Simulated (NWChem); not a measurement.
# C2H2O (SMILES C=C=O) at 6 levels

Wanted: a comparison of 6 runs (BLYP/aug-cc-pVDZ, M06-L/aug-cc-pVDZ, PBE/aug-cc-pVDZ, TPSS/aug-cc-pVDZ, r2SCAN/aug-cc-pVDZ, revPBE/aug-cc-pVDZ) of C2H2O. 

The calculation is run with NWChem 7.3.0.

**Experimental background.**

Microwave spectroscopy of gaseous ketene gives, as compiled rm(ρ) parameters, C=C = 1.3140 ± 0.0062 Å, C=O = 1.1600 ± 0.0058 Å, C–H = 1.0740 ± 0.0019 Å and an H–C–H angle of 121.58 ± 0.29° [1]. The corresponding substitution (rs) values are C–H = 1.0825 ± 0.0015 Å and H–C–H = 122.56 ± 0.01° [1]. The two sets differ by 0.0085 Å and 0.98°, more than their quoted uncertainties, because the two conventions treat zero-point vibration differently. The compiled gas-phase dipole moment is 1.42 D [2], also given as 1.422 D [3].

In an argon matrix at 4 K, infrared spectra of the products of 2-cyclopentenone pyrolysis at 1300 K show the ν₂ band, the antisymmetric C=C=O stretch, at 2142 cm⁻¹, close to the band of carbon monoxide, and a weaker ketene band at 1380 cm⁻¹ [7]; the position of the latter suits the CH₂ scissoring mode. For CH₂C¹⁸O, formed in a co-deposited C₂H₂ + ¹⁸O₂ + H ice at 10 K, reflection–absorption infrared spectroscopy places ν₂ at 2106 cm⁻¹ [6]. The difference of 36 cm⁻¹ combines the isotopic redshift with the change of surroundings, so it is not a pure isotope shift. These are anharmonic fundamentals; a harmonic calculation should place ν₂ higher by a few tens of cm⁻¹.

The compiled enthalpy of combustion of the gas to CO₂ and liquid water is −1025.4 kJ/mol [4], with the same figure given for 298.15 K [5]. Combined with the standard formation enthalpies of the products, it implies a formation enthalpy of roughly −47 kJ/mol for gaseous ketene. The compiled formation enthalpies are more negative: −14.6 kcal/mol at 298.15 K [8], equivalent to the −61.1 kJ/mol given at 298 K [9], and −57.99 kJ/mol at 0 K [9]. These are old values, too negative by roughly 13 kJ/mol against modern evaluations, and are unsuitable as benchmarks.

Sources

[1] a printed reference work, on structures of free polyatomic molecules
[2] a printed reference work, on gas-phase electric dipole moments of small molecules
[3] a printed reference work, on electric dipole moments of small molecules
[4] a printed reference work, on combustion and vaporisation enthalpies of simple compounds
[5] a printed reference work, on standard thermochemical data of inorganic and organic substances
[6] "Formation of complex molecules in translucent clouds: Acetaldehyde, vinyl alcohol, ketene, and ethanol via nonenergetic processing of C2H2 ice" (2020, arXiv:2002.06971)
[7] "Thermal Decomposition of 2-Cyclopentenone" (2024, doi:10.1021/acs.jpca.4c05532)
[8] a printed reference work, on thermochemical properties of small carbon compounds
[9] a printed reference work, on gas-phase heats of formation of small molecules

This is context; the session makes no direct comparison.

### Step 1. Starting point

C2H2O: 5 atoms, total charge 0, spin state singlet. As SMILES, `C=C=O`. Geometry: relaxed at PBE0-D4/def2-TZVP.

Bond lengths: C1–C2 1.307 Å, C2–O3 1.156 Å, C1–H4 1.080 Å, C1–H5 1.080 Å. Angles: C1–C2–O3 180.0°, C2–C1–H4 119.5°, C2–C1–H5 119.5°, H4–C1–H5 121.1°.

### Step 2. Energy and forces at BLYP/aug-cc-pVDZ (run 1)

Contents of work.xyz:

```xyz
5
C2H2O BLYP
C     -0.361800     0.279000    -0.270700
C      0.535300    -0.429800     0.362500
O      1.329000    -1.057000     0.922700
H     -1.204100    -0.217300    -0.729100
H     -0.248500     1.351400    -0.326800
```

Contents of run.py:

```python
from ase.io import read
from ase.calculators.nwchem import NWChem

molecule = read('work.xyz')

calc = NWChem(
    label='work',
    theory='dft',
    memory='2200 mb',
    basis='aug-cc-pVDZ',
    basispar='spherical bse',
    dft={'xc': 'becke88 lyp', 'mult': '1', 'grid': 'xfine', 'convergence': 'energy 1e-08', 'iterations': '100', 'mulliken': None},
)
molecule.calc = calc

forces = molecule.get_forces()
print("Total energy (eV):", round(molecule.get_potential_energy(), 6))
print("forces (eV/A):")
for s, f in zip(molecule.symbols, forces):
    print(f"{s:2s} {f[0]:10.5f} {f[1]:10.5f} {f[2]:10.5f}")
print("dipole (e A):", molecule.get_dipole_moment().round(4))
```

Launch:

```console
$ export ASE_NWCHEM_COMMAND="nwchem PREFIX.nwi > PREFIX.nwo"
$ python run.py
```

Output:

```text
Total energy (eV): -4152.051948
forces (eV/A):
C    -0.54230    0.43107   -0.38299
C    -0.80290    0.63367   -0.56672
O     1.75015   -1.38264    1.23526
H    -0.39970   -0.16429   -0.22590
H    -0.00519    0.48224   -0.05970
dipole (e A): [-0.1978  0.1563 -0.1396]
```

The calculator wrote work.nwi:

```
title "work"

permanent_dir work

scratch_dir work

start work

geometry units angstrom nocenter noautosym noautoz
  C  -3.6180000000000001e-01 2.7900000000000003e-01 -2.7070000000000000e-01
  C  5.3530000000000000e-01 -4.2980000000000002e-01 3.6249999999999999e-01
  O  1.3290000000000000e+00 -1.0569999999999999e+00 9.2269999999999996e-01
  H  -1.2040999999999999e+00 -2.1729999999999999e-01 -7.2909999999999997e-01
  H  -2.4850000000000000e-01 1.3513999999999999e+00 -3.2679999999999998e-01
end

memory 2200 mb

basis spherical bse noprint
   * library aug-cc-pVDZ
end

dft
  xc becke88 lyp
  mult 1
  grid xfine
  convergence energy 1e-08
  iterations 100
  mulliken
end

task dft gradient
```

work.nwo:

```text
Northwest Computational Chemistry Package (NWChem) 7.3.0
             --------------------------------------------------------

           Job information
           ---------------

    nwchem branch   = 7.3.0
    use scalapack   = T
    input           = work.nwi
    prefix          = work.
    data base       = work/work.db
    status          = startup
    nproc           =        1

           Memory information
           ------------------

[... 5 lines left out ...]
    hardfail = no
[... 95 lines left out ...]
  convergence criterion.
[... 38 lines left out ...]
          Spatial weights used:  Erf1
[... 32 lines left out ...]
 1-e energy   =    -320.501531
[... 54 lines left out ...]
           Coulomb energy =      131.153579817606
[... 682 lines left out ...]
          Convergence on density requested:  1.00D-05
[... 24 lines left out ...]
          total energy or number of iterations.
[... 36 lines left out ...]
                 ----------------------------------------
                 |  Time  |  1-e(secs)   |  2-e(secs)   |
                 ----------------------------------------
                 |  CPU   |       0.00   |       3.21   |
                 ----------------------------------------
                 |  WALL  |       0.00   |       3.21   |
                 ----------------------------------------

 Task  times  cpu:       33.4s     wall:       33.4s
 Total times  cpu:       33.4s     wall:       33.4s
```

Wall time 35 s (1 thread of Intel Xeon Platinum 8488C (Sapphire Rapids), shared host); peak memory 0.13 GiB.

### Step 3. Energy and gradient at M06-L/aug-cc-pVDZ (run 2)

Contents of c2h2o.nw:

```
start c2h2o
memory 2200 mb

geometry units angstroms noautosym nocenter noautoz
  C     -0.361800     0.279000    -0.270700
  C      0.535300    -0.429800     0.362500
  O      1.329000    -1.057000     0.922700
  H     -1.204100    -0.217300    -0.729100
  H     -0.248500     1.351400    -0.326800
end

basis spherical bse
  * library aug-cc-pVDZ
end

dft
  xc m06-l
  grid xfine
  convergence energy 1e-08
  iterations 100
  mulliken
end

task dft gradient
```

Launch:

```console
$ nwchem c2h2o.nw > c2h2o.out
```

Output:

```text
[...]
          Wavefunction type:  closed shell.
          No. of atoms     :     5
          No. of electrons :    22
[...]
          Charge           :     0
          Spin multiplicity:     1
[...]
          AO basis - number of functions:    87
[...]
              XC Information
              --------------
                        M06-L Method XC Functional
                         M06-L Exchange Functional  1.000
                       M06-L Correlation Potential  1.000
[...]
 d= 0,ls=0.0,diis     1   -152.5387545498 -2.11D+02  2.22D-02  5.71D-01     3.4
[...]
 d= 0,ls=0.0,diis    13   -152.6060000065 -7.40D-09  7.66D-07  1.03D-09    39.7
         Total DFT energy =     -152.606000006492
      One electron energy =     -322.530071874347
           Coulomb energy =      131.255032191344
    Exchange-Corr. energy =      -20.120458593411
 Nuclear repulsion energy =       58.789498269921
[...]
  wavefunction    = closed shell
                         DFT ENERGY GRADIENTS
    atom               coordinates                        gradient
                 x          y          z           x          y          z
   1 C      -0.683703   0.527234  -0.511549    0.005069  -0.004056   0.003582
   2 C       1.011570  -0.812204   0.685026    0.008156  -0.006428   0.005757
   3 O       2.511446  -1.997440   1.743650   -0.016098   0.012714  -0.011363
   4 H      -2.275419  -0.410637  -1.377799    0.002964   0.001382   0.001656
   5 H      -0.469597   2.553776  -0.617562   -0.000091  -0.003612   0.000368
[...]
```

Wall time 49 s (1 thread of Intel Xeon Platinum 8488C (Sapphire Rapids), shared host); peak memory 0.13 GiB.

Run 3 isn't shown in full; the table further down has it.

### Step 4. Energy and gradient at TPSS/aug-cc-pVDZ (run 4)

Contents of sp.nw:

```
start sp
title "C2H2O"
memory stack 880 mb heap 220 mb global 1100 mb
charge 0

geometry units atomic noautosym nocenter noautoz
  C   -0.68370291   0.52723359  -0.51154886
  C    1.01157039  -0.81220429   0.68502572
  O    2.51144602  -1.99744051   1.74365030
  H   -2.27541923  -0.41063749  -1.37779932
  H   -0.46959694   2.55377588  -0.61756250
end

basis spherical bse
  C library aug-cc-pVDZ
  O library aug-cc-pVDZ
  H library aug-cc-pVDZ
end

dft
  xc xtpss03 ctpss03
  grid xfine
  convergence energy 1e-08
  maxiter 100
  mulliken
end

task dft gradient
```

Launch:

```console
$ nwchem sp.nw > sp.out
```

Output:

```text
[...]
          Wavefunction type:  closed shell.
          No. of atoms     :     5
          No. of electrons :    22
[...]
          Charge           :     0
          Spin multiplicity:     1
[...]
          AO basis - number of functions:    87
[...]
              XC Information
              --------------
                  TPSS metaGGA Exchange Functional  1.000
             TPSS03 metaGGA Correlation Functional  1.000
[...]
 d= 0,ls=0.0,diis     1   -152.5711690868 -2.11D+02  2.66D-02  6.03D-01     3.4
[...]
 d= 0,ls=0.0,diis    11   -152.6471859915 -2.10D-09  3.72D-07  1.78D-09    32.4
         Total DFT energy =     -152.647185991532
      One electron energy =     -322.507535318439
           Coulomb energy =      131.224150685279
    Exchange-Corr. energy =      -20.153295390511
 Nuclear repulsion energy =       58.789494032140
[...]
  wavefunction    = closed shell
                         DFT ENERGY GRADIENTS
    atom               coordinates                        gradient
                 x          y          z           x          y          z
   1 C      -0.683703   0.527234  -0.511549    0.009943  -0.007907   0.007023
   2 C       1.011570  -0.812204   0.685026    0.013848  -0.010927   0.009774
   3 O       2.511446  -1.997441   1.743650   -0.029201   0.023068  -0.020611
   4 H      -2.275419  -0.410637  -1.377799    0.005338   0.002194   0.003017
   5 H      -0.469597   2.553776  -0.617563    0.000072  -0.006428   0.000798
[...]
```

Wall time 42 s (1 thread of Intel Xeon Platinum 8488C (Sapphire Rapids), shared host); peak memory 0.13 GiB.

Run 5 isn't shown in full; the table further down has it.

### Step 5. Energy and forces at revPBE/aug-cc-pVDZ (run 6)

Contents of geom.nw:

```
start geom
title "C2H2O"
memory stack 880 mb heap 220 mb global 1100 mb
geometry units angstrom noautosym nocenter noautoz
  C    -0.361800    0.279000   -0.270700
  C     0.535300   -0.429800    0.362500
  O     1.329000   -1.057000    0.922700
  H    -1.204100   -0.217300   -0.729100
  H    -0.248500    1.351400   -0.326800
end
basis spherical bse
  * library aug-cc-pVDZ
end
dft
  xc revpbe cpbe96
  grid xfine
  convergence energy 1e-08
  iterations 100
  mulliken
end
task dft gradient
```

Launch:

```console
$ nwchem geom.nw > geom.out
```

Output:

```text
[...]
          Wavefunction type:  closed shell.
          No. of atoms     :     5
          No. of electrons :    22
[...]
          Charge           :     0
          Spin multiplicity:     1
[...]
          AO basis - number of functions:    87
[...]
              XC Information
              --------------
                        RevPBE Exchange Functional  1.000
            Perdew 1991 LDA Correlation Functional  1.000 local
           PerdewBurkeErnz. Correlation Functional  1.000 non-local
[...]
 d= 0,ls=0.0,diis     1   -152.5058032360 -2.11D+02  2.93D-02  6.92D-01     2.8
[...]
 d= 0,ls=0.0,diis    11   -152.5853517549 -6.29D-09  6.25D-07  5.10D-09    25.3
         Total DFT energy =     -152.585351754882
      One electron energy =     -322.459153890227
           Coulomb energy =      131.161375591041
    Exchange-Corr. energy =      -20.077071725617
 Nuclear repulsion energy =       58.789498269921
[...]
  wavefunction    = closed shell
                         DFT ENERGY GRADIENTS
    atom               coordinates                        gradient
                 x          y          z           x          y          z
   1 C      -0.683703   0.527234  -0.511549    0.011352  -0.009019   0.008017
   2 C       1.011570  -0.812204   0.685026    0.016110  -0.012715   0.011370
   3 O       2.511446  -1.997440   1.743650   -0.035440   0.027998  -0.025014
   4 H      -2.275419  -0.410637  -1.377799    0.008191   0.003756   0.004584
   5 H      -0.469597   2.553776  -0.617562   -0.000213  -0.010019   0.001043
[...]
```

It took 32 s on 1 thread of Intel Xeon Platinum 8488C (Sapphire Rapids), shared host; peak memory 0.13 GiB.

### Step 6. Overview of the runs

```
run               level  energy (Eh)  dipole moment (D)  HOMO energy (eV)  LUMO energy (eV)  wall time
  1    BLYP/aug-cc-pVDZ  -152.585096               1.38             -5.75             -2.01       35 s
  2   M06-L/aug-cc-pVDZ  -152.606000               1.40             -6.07             -1.77       49 s
  3     PBE/aug-cc-pVDZ  -152.446330               1.37             -5.87             -2.11       32 s
  4    TPSS/aug-cc-pVDZ  -152.647186               1.39             -5.88             -1.92       42 s
  5  r2SCAN/aug-cc-pVDZ  -152.538505               1.45             -6.11             -1.82       42 s
  6  revPBE/aug-cc-pVDZ  -152.585352               1.35             -5.81             -2.03       32 s
```

### Step 7. What came out

| quantity | value |
| --- | --- |
| run 6: total energy | -152.58535 Eh |
| run 6: dipole moment | 1.35 D |
| run 6: HOMO energy | -5.81 eV |
| run 6: LUMO energy | -2.03 eV |
| run 6: HOMO–LUMO gap | 3.78 eV |
| run 6: largest force on an atom | 2.655 eV/Å |

The dipole moment (its size) runs from 1.35 D (revPBE/aug-cc-pVDZ) to 1.45 D (r2SCAN/aug-cc-pVDZ). The HOMO–LUMO gap runs from 3.74 eV (BLYP/aug-cc-pVDZ) to 4.29 eV (M06-L/aug-cc-pVDZ). Totals of different functionals can't be ranked against each other. All runs together took 3.8 min, the longest 49 s.
